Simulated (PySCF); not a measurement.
# LiI (Lithium Iodide): r2SCAN/def2-TZVPPD (core potential)

What is the energy change on altering one bond length of LiI (Lithium Iodide) at r2SCAN/def2-TZVPPD (core potential)? The job is set up through a Python script.

Program for the calculation: PySCF 2.14.0.

2 further runs of the same task are left out: 2 set aside as unsound or not needed. Runs told in other sessions of the task aren't counted.

**Experimental background.**

Lithium iodide, free LiI molecule

The values below are compiled reference values for the diatomic molecule in the gas phase, not for the rock-salt solid. In the $X\,^1\Sigma^+$ ground state the equilibrium bond length from molecular spectroscopy is $2.392$ Å [2], given elsewhere as $2.39$ Å [3]. The rotational constant $B_e$ is $0.4432\ \mathrm{cm^{-1}}$ [2], which matches this bond length for $^{7}\mathrm{Li}^{127}\mathrm{I}$.

The harmonic wavenumber $\omega_e$ is $498.2\ \mathrm{cm^{-1}}$ [2], and the stretching wavenumber of $498\ \mathrm{cm^{-1}}$ tabulated elsewhere [1] is the same harmonic constant, not the observed fundamental. A calculated harmonic value compares directly with $\omega_e$; anharmonicity puts the observed fundamental lower, by roughly $7\ \mathrm{cm^{-1}}$.

For the electric dipole moment, the tabulated values are $7.39$ D [3], $7.428$ D [4] and $7.43$ D [5], a spread of about $0.04$ D. The lowest appears to be the dipole moment at the equilibrium bond length, whereas the other two correspond to the vibrational ground state, so the difference is largely one of definition.

The bond dissociation energy is $347\ \mathrm{kJ\,mol^{-1}}$ [6]. Spin-orbit coupling matters here, because it lowers the ground level of the free iodine atom much more than it lowers the closed-shell molecule. A calculation that omits it therefore overestimates the dissociation energy, by roughly $30\ \mathrm{kJ\,mol^{-1}}$. Zero-point vibration makes the dissociation energy at absolute zero smaller than the static well depth by a further $3\ \mathrm{kJ\,mol^{-1}}$ or so.

The nuclear quadrupole coupling constant $eqQ$ of $^{127}\mathrm{I}$ is tabulated as $-198.2$ MHz [8], and its magnitude as $198.15$ MHz [7]. Both are old values, and later measurements give a slightly smaller magnitude, by roughly 2 %, so these values should not be used to judge a calculated electric field gradient more closely than that.

Sources

[1] a printed reference work, on vibrational frequencies versus valence and coordination number
[2] a printed reference work, on spectroscopic constants of diatomic molecules
[3] a printed reference work, on thermodynamic properties and molecular dipole moments tables
[4] a printed reference work, on electric dipole moments of small molecules
[5] a printed reference work, on bond lengths and dipole moments of small molecules
[6] a printed reference work, on melting points, boiling points and bond dissociation energies
[7] a printed reference work, on nuclear quadrupole coupling in diatomic halides
[8] a printed reference work, on nuclear quadrupole coupling constants in molecules

This is context; the session makes no direct comparison.

## 1. The structure to begin with

The species is LiI (2 atoms), meant as a singlet with charge 0. As SMILES, `[Li][I]`. The bond length is the measured one.

Bond lengths: Li1–I2 2.392 Å.

## 2. A single-point energy at r2SCAN/def2-TZVPPD (core potential)

The input, input.py:

```python
from pyscf import gto, dft

mol = gto.M(
    atom='Li 0.000000 0.000000 0.000000; I 0.000000 0.000000 2.391924',
    basis='def2-tzvppd',
    max_memory=1860,
    verbose=4,
    ecp={'I': 'def2-svp'},
)

ks = dft.RKS(mol, xc='r2scan')
ks.conv_tol = 1e-10
ks.grids.level = 5
ks.kernel()
if not ks.converged:
    ks = ks.newton().run(ks.mo_coeff, ks.mo_occ)

e_final = ks.e_tot
print('Final energy', e_final)
```

On the command line:

```console
$ OMP_NUM_THREADS=1 python input.py
```

Standard output:

```text
PySCF version 2.14.0

[INPUT] num. atoms = 2
[INPUT] num. electrons = 28
[INPUT] charge = 0
[INPUT] spin (= nelec alpha-beta = 2S) = 0
[INPUT] symmetry False subgroup None
[INPUT] Mole.unit = angstrom
[INPUT] Symbol           X                Y                Z      unit          X                Y                Z       unit  Magmom
[INPUT]  1 Li     0.000000000000   0.000000000000   0.000000000000 AA    0.000000000000   0.000000000000   0.000000000000 Bohr   0.0
[INPUT]  2 I      0.000000000000   0.000000000000   2.391924000000 AA    0.000000000000   0.000000000000   4.520081270774 Bohr   0.0

nuclear repulsion = 16.5926220143282
number of shells = 29
number of NR pGTOs = 132
number of NR cGTOs = 81
basis = def2-tzvppd
ecp = {'I': 'def2-svp'}

******** <class 'pyscf.dft.rks.RKS'> ********
method = RKS
initial guess = minao
damping factor = 0
level_shift factor = 0
DIIS = <class 'pyscf.scf.diis.CDIIS'>
diis_start_cycle = 1
diis_space = 8
diis_damp = 0
SCF conv_tol = 1e-10
SCF conv_tol_grad = None
SCF max_cycles = 50
direct_scf = True
direct_scf_tol = 1e-13
XC library pyscf.dft.libxc version 7.0.0
    S. Lehtola, C. Steigemann, M. J.T. Oliveira, and M. A.L. Marques.,  SoftwareX 7, 1–5 (2018)
XC functionals = r2scan
    J. W. Furness, A. D. Kaplan, J. Ning, J. P. Perdew, and J. Sun.,  J. Phys. Chem. Lett. 11, 8208-8215 (2020)
    J. W. Furness, A. D. Kaplan, J. Ning, J. P. Perdew, and J. Sun.,  J. Phys. Chem. Lett. 11, 9248-9248 (2020)
    J. W. Furness, A. D. Kaplan, J. Ning, J. P. Perdew, and J. Sun.,  J. Phys. Chem. Lett. 11, 8208-8215 (2020)
    J. W. Furness, A. D. Kaplan, J. Ning, J. P. Perdew, and J. Sun.,  J. Phys. Chem. Lett. 11, 9248-9248 (2020)
radial grids:
    Treutler-Ahlrichs [JCP 102, 346 (1995); DOI:10.1063/1.469408] (M4) radial grids

becke partition: Becke, JCP 88, 2547 (1988); DOI:10.1063/1.454033
pruning grids: <function nwchem_prune>
grids dens level: 5
symmetrized grids: False
atomic radii adjust function: <function treutler_atomic_radii_adjust>
small_rho_cutoff = 0
Set gradient conv threshold to 1e-05
Initial guess from minao.
tot grids = 88400
init E= -263.152879710306
  HOMO = -1.08699160923632  LUMO = -0.464745663563067  gap/eV = 16.93217
cycle= 1 E= -303.519270083211  delta_E= -40.4  |g|= 3.53  |ddm|= 19.2
  HOMO = 0.00884843694938259  LUMO = 0.0376697501332544  gap/eV = 0.78427
cycle= 2 E= -299.195043221137  delta_E= 4.32  |g|= 4.44  |ddm|= 9.57
  HOMO = -0.575496309116356  LUMO = -0.141761844611588  gap/eV = 11.80252
cycle= 3 E= -305.220751572994  delta_E= -6.03  |g|= 0.696  |ddm|= 6.28
  HOMO = -0.149112662285768  LUMO = -0.0345615261543362  gap/eV = 3.11710
cycle= 4 E= -305.321167350579  delta_E= -0.1  |g|= 0.655  |ddm|= 1.98
  HOMO = -0.158270184970046  LUMO = -0.0323504068848841  gap/eV = 3.42645
cycle= 5 E= -305.40617083066  delta_E= -0.085  |g|= 0.175  |ddm|= 0.543
  HOMO = -0.196682721752304  LUMO = -0.0441234992948738  gap/eV = 4.15135
cycle= 6 E= -305.413137778314  delta_E= -0.00697  |g|= 0.0128  |ddm|= 0.253
  HOMO = -0.20213444313249  LUMO = -0.0462797712653575  gap/eV = 4.24102
cycle= 7 E= -305.413160640559  delta_E= -2.29e-05  |g|= 0.0061  |ddm|= 0.0425
  HOMO = -0.202952585565078  LUMO = -0.0456643206287355  gap/eV = 4.28003
cycle= 8 E= -305.413174467399  delta_E= -1.38e-05  |g|= 0.000907  |ddm|= 0.0115
  HOMO = -0.203035583496285  LUMO = -0.0455113930512825  gap/eV = 4.28645
cycle= 9 E= -305.413174654841  delta_E= -1.87e-07  |g|= 6.35e-05  |ddm|= 0.00163
  HOMO = -0.203016712551227  LUMO = -0.0454852077615486  gap/eV = 4.28665
cycle= 10 E= -305.413174656461  delta_E= -1.62e-09  |g|= 8.87e-06  |ddm|= 0.000123
  HOMO = -0.203015248791359  LUMO = -0.0454821223316877  gap/eV = 4.28669
cycle= 11 E= -305.413174656492  delta_E= -3.15e-11  |g|= 1.23e-06  |ddm|= 2.28e-05
  HOMO = -0.203014765918641  LUMO = -0.0454816010356849  gap/eV = 4.28670
Extra cycle  E= -305.413174656493  delta_E= -1.02e-12  |g|= 1.42e-06  |ddm|= 3.68e-06
converged SCF energy = -305.413174656493
Final energy -305.4131746564931
```

It took 11 s on 1 thread of Arm Neoverse V1, shared host; peak memory 0.41 GiB.

## 3. The distorted shape

The input, start.xyz:

```xyz
2
ILi
Li     0.000000     0.000000    -1.913576
I      0.000000     0.000000     2.391924
```

The input, job.py:

```python
from pyscf import gto, dft

mol = gto.M(
    atom='start.xyz',
    ecp={'I': 'def2-svp'},
    verbose=4,
    charge=0,
    basis='def2-tzvppd',
    max_memory=1860,
)

mf = dft.RKS(mol, xc='r2scan')
mf.grids.level = 5
mf.conv_tol = 1e-10
mf.kernel()
if not mf.converged:
    mf = mf.newton().run(mf.mo_coeff, mf.mo_occ)

e_tot = mf.e_tot
print('E(%s) = %.9f' % ('R2SCAN', e_tot))
```

On the command line:

```console
$ OMP_NUM_THREADS=1 python job.py
```

Standard output:

```text
PySCF version 2.14.0

[INPUT] num. atoms = 2
[INPUT] num. electrons = 28
[INPUT] charge = 0
[INPUT] spin (= nelec alpha-beta = 2S) = 0
[INPUT] symmetry False subgroup None
[INPUT] Mole.unit = angstrom
[INPUT] Symbol           X                Y                Z      unit          X                Y                Z       unit  Magmom
[INPUT]  1 Li     0.000000000000   0.000000000000  -1.913576000000 AA    0.000000000000   0.000000000000  -3.616134558541 Bohr   0.0
[INPUT]  2 I      0.000000000000   0.000000000000   2.391924000000 AA    0.000000000000   0.000000000000   4.520081270774 Bohr   0.0

nuclear repulsion = 9.21804455208455
number of shells = 29
number of NR pGTOs = 132
number of NR cGTOs = 81
basis = def2-tzvppd
ecp = {'I': 'def2-svp'}

******** <class 'pyscf.dft.rks.RKS'> ********
method = RKS
initial guess = minao
damping factor = 0
level_shift factor = 0
DIIS = <class 'pyscf.scf.diis.CDIIS'>
diis_start_cycle = 1
diis_space = 8
diis_damp = 0
SCF conv_tol = 1e-10
SCF conv_tol_grad = None
SCF max_cycles = 50
direct_scf = True
direct_scf_tol = 1e-13
XC library pyscf.dft.libxc version 7.0.0
    S. Lehtola, C. Steigemann, M. J.T. Oliveira, and M. A.L. Marques.,  SoftwareX 7, 1–5 (2018)
XC functionals = r2scan
    J. W. Furness, A. D. Kaplan, J. Ning, J. P. Perdew, and J. Sun.,  J. Phys. Chem. Lett. 11, 8208-8215 (2020)
    J. W. Furness, A. D. Kaplan, J. Ning, J. P. Perdew, and J. Sun.,  J. Phys. Chem. Lett. 11, 9248-9248 (2020)
    J. W. Furness, A. D. Kaplan, J. Ning, J. P. Perdew, and J. Sun.,  J. Phys. Chem. Lett. 11, 8208-8215 (2020)
    J. W. Furness, A. D. Kaplan, J. Ning, J. P. Perdew, and J. Sun.,  J. Phys. Chem. Lett. 11, 9248-9248 (2020)
radial grids:
    Treutler-Ahlrichs [JCP 102, 346 (1995); DOI:10.1063/1.469408] (M4) radial grids

becke partition: Becke, JCP 88, 2547 (1988); DOI:10.1063/1.454033
pruning grids: <function nwchem_prune>
grids dens level: 5
symmetrized grids: False
atomic radii adjust function: <function treutler_atomic_radii_adjust>
small_rho_cutoff = 0
Set gradient conv threshold to 1e-05
Initial guess from minao.
tot grids = 88400
init E= -263.073568605844
  HOMO = -1.07160714407819  LUMO = -0.422266335102136  gap/eV = 17.66946
cycle= 1 E= -303.377383837009  delta_E= -40.3  |g|= 3.54  |ddm|=   19
  HOMO = -0.00422273767336259  LUMO = 0.0178861011766216  gap/eV = 0.60161
cycle= 2 E= -298.111543070677  delta_E= 5.27  |g|= 4.45  |ddm|= 9.72
  HOMO = -0.612309614431526  LUMO = -0.165230745920714  gap/eV = 12.16564
cycle= 3 E= -305.118696940701  delta_E= -7.01  |g|= 0.676  |ddm|= 6.57
  HOMO = -0.0351423084219614  LUMO = -0.0323433022020264  gap/eV = 0.07616
cycle= 4 E= -304.93786284625  delta_E= 0.181  |g|= 0.965  |ddm|=    3
  HOMO = -0.140283887354124  LUMO = -0.0581599835866546  gap/eV = 2.23471
cycle= 5 E= -305.3274053987  delta_E= -0.39  |g|= 0.0915  |ddm|= 1.93
  HOMO = -0.137729294284817  LUMO = -0.0899255300546287  gap/eV = 1.30081
cycle= 6 E= -305.332681166386  delta_E= -0.00528  |g|= 0.0687  |ddm|= 0.361
  HOMO = -0.137554295171907  LUMO = -0.0971558780867188  gap/eV = 1.09930
cycle= 7 E= -305.333443039882  delta_E= -0.000762  |g|= 0.0406  |ddm|= 0.0884
  HOMO = -0.145069953998942  LUMO = -0.103269912537309  gap/eV = 1.13744
cycle= 8 E= -305.334121911472  delta_E= -0.000679  |g|= 0.0115  |ddm|= 0.0564
  HOMO = -0.14950897473546  LUMO = -0.110212332679695  gap/eV = 1.06932
cycle= 9 E= -305.334185831346  delta_E= -6.39e-05  |g|= 0.00606  |ddm|= 0.0414
  HOMO = -0.1510321724342  LUMO = -0.11229206959067  gap/eV = 1.05417
cycle= 10 E= -305.334207781901  delta_E= -2.2e-05  |g|= 0.000327  |ddm|= 0.0158
  HOMO = -0.151202642122128  LUMO = -0.112957161582488  gap/eV = 1.04071
cycle= 11 E= -305.334208217017  delta_E= -4.35e-07  |g|= 0.000248  |ddm|= 0.0049
  HOMO = -0.151254493887693  LUMO = -0.113074488559313  gap/eV = 1.03893
cycle= 12 E= -305.334208273399  delta_E= -5.64e-08  |g|= 2.42e-05  |ddm|= 0.000836
  HOMO = -0.151268325730381  LUMO = -0.113123430477539  gap/eV = 1.03798
cycle= 13 E= -305.334208275386  delta_E= -1.99e-09  |g|= 7.48e-06  |ddm|= 0.000229
  HOMO = -0.151270212932789  LUMO = -0.113132928606432  gap/eV = 1.03777
cycle= 14 E= -305.334208275482  delta_E= -9.57e-11  |g|= 2.96e-06  |ddm|= 5.3e-05
  HOMO = -0.151271999453104  LUMO = -0.113133932882516  gap/eV = 1.03779
Extra cycle  E= -305.334208275462  delta_E= 1.97e-11  |g|= 7.26e-06  |ddm|= 2.06e-05
converged SCF energy = -305.334208275462
E(R2SCAN) = -305.334208275
```

Run time: 14 s. Hardware: 1 thread of Arm Neoverse V1, shared host; peak memory 0.41 GiB.

## 4. Outcome

Level: r2SCAN/def2-TZVPPD (core potential).

```
                                                          quantity          value
                                         first shape: total energy  -305.41317 Eh
                                        first shape: dipole moment         7.32 D
                                          first shape: HOMO energy       -5.52 eV
                                          first shape: LUMO energy       -1.24 eV
                                        first shape: HOMO–LUMO gap        4.29 eV
                                     distorted shape: total energy  -305.33421 Eh
                                    distorted shape: dipole moment        15.50 D
                                      distorted shape: HOMO energy       -4.12 eV
                                      distorted shape: LUMO energy       -3.08 eV
                                    distorted shape: HOMO–LUMO gap        1.04 eV
energy change with the Li1–I2 bond stretched from 2.392 to 4.306 Å       2.149 eV
```

**Reading.** With the Li1–I2 bond stretched from 2.392 to 4.306 Å the energy rises by 2.15 eV (50 kcal/mol). The first shape isn't relaxed at this level, so the change isn't measured from a minimum.
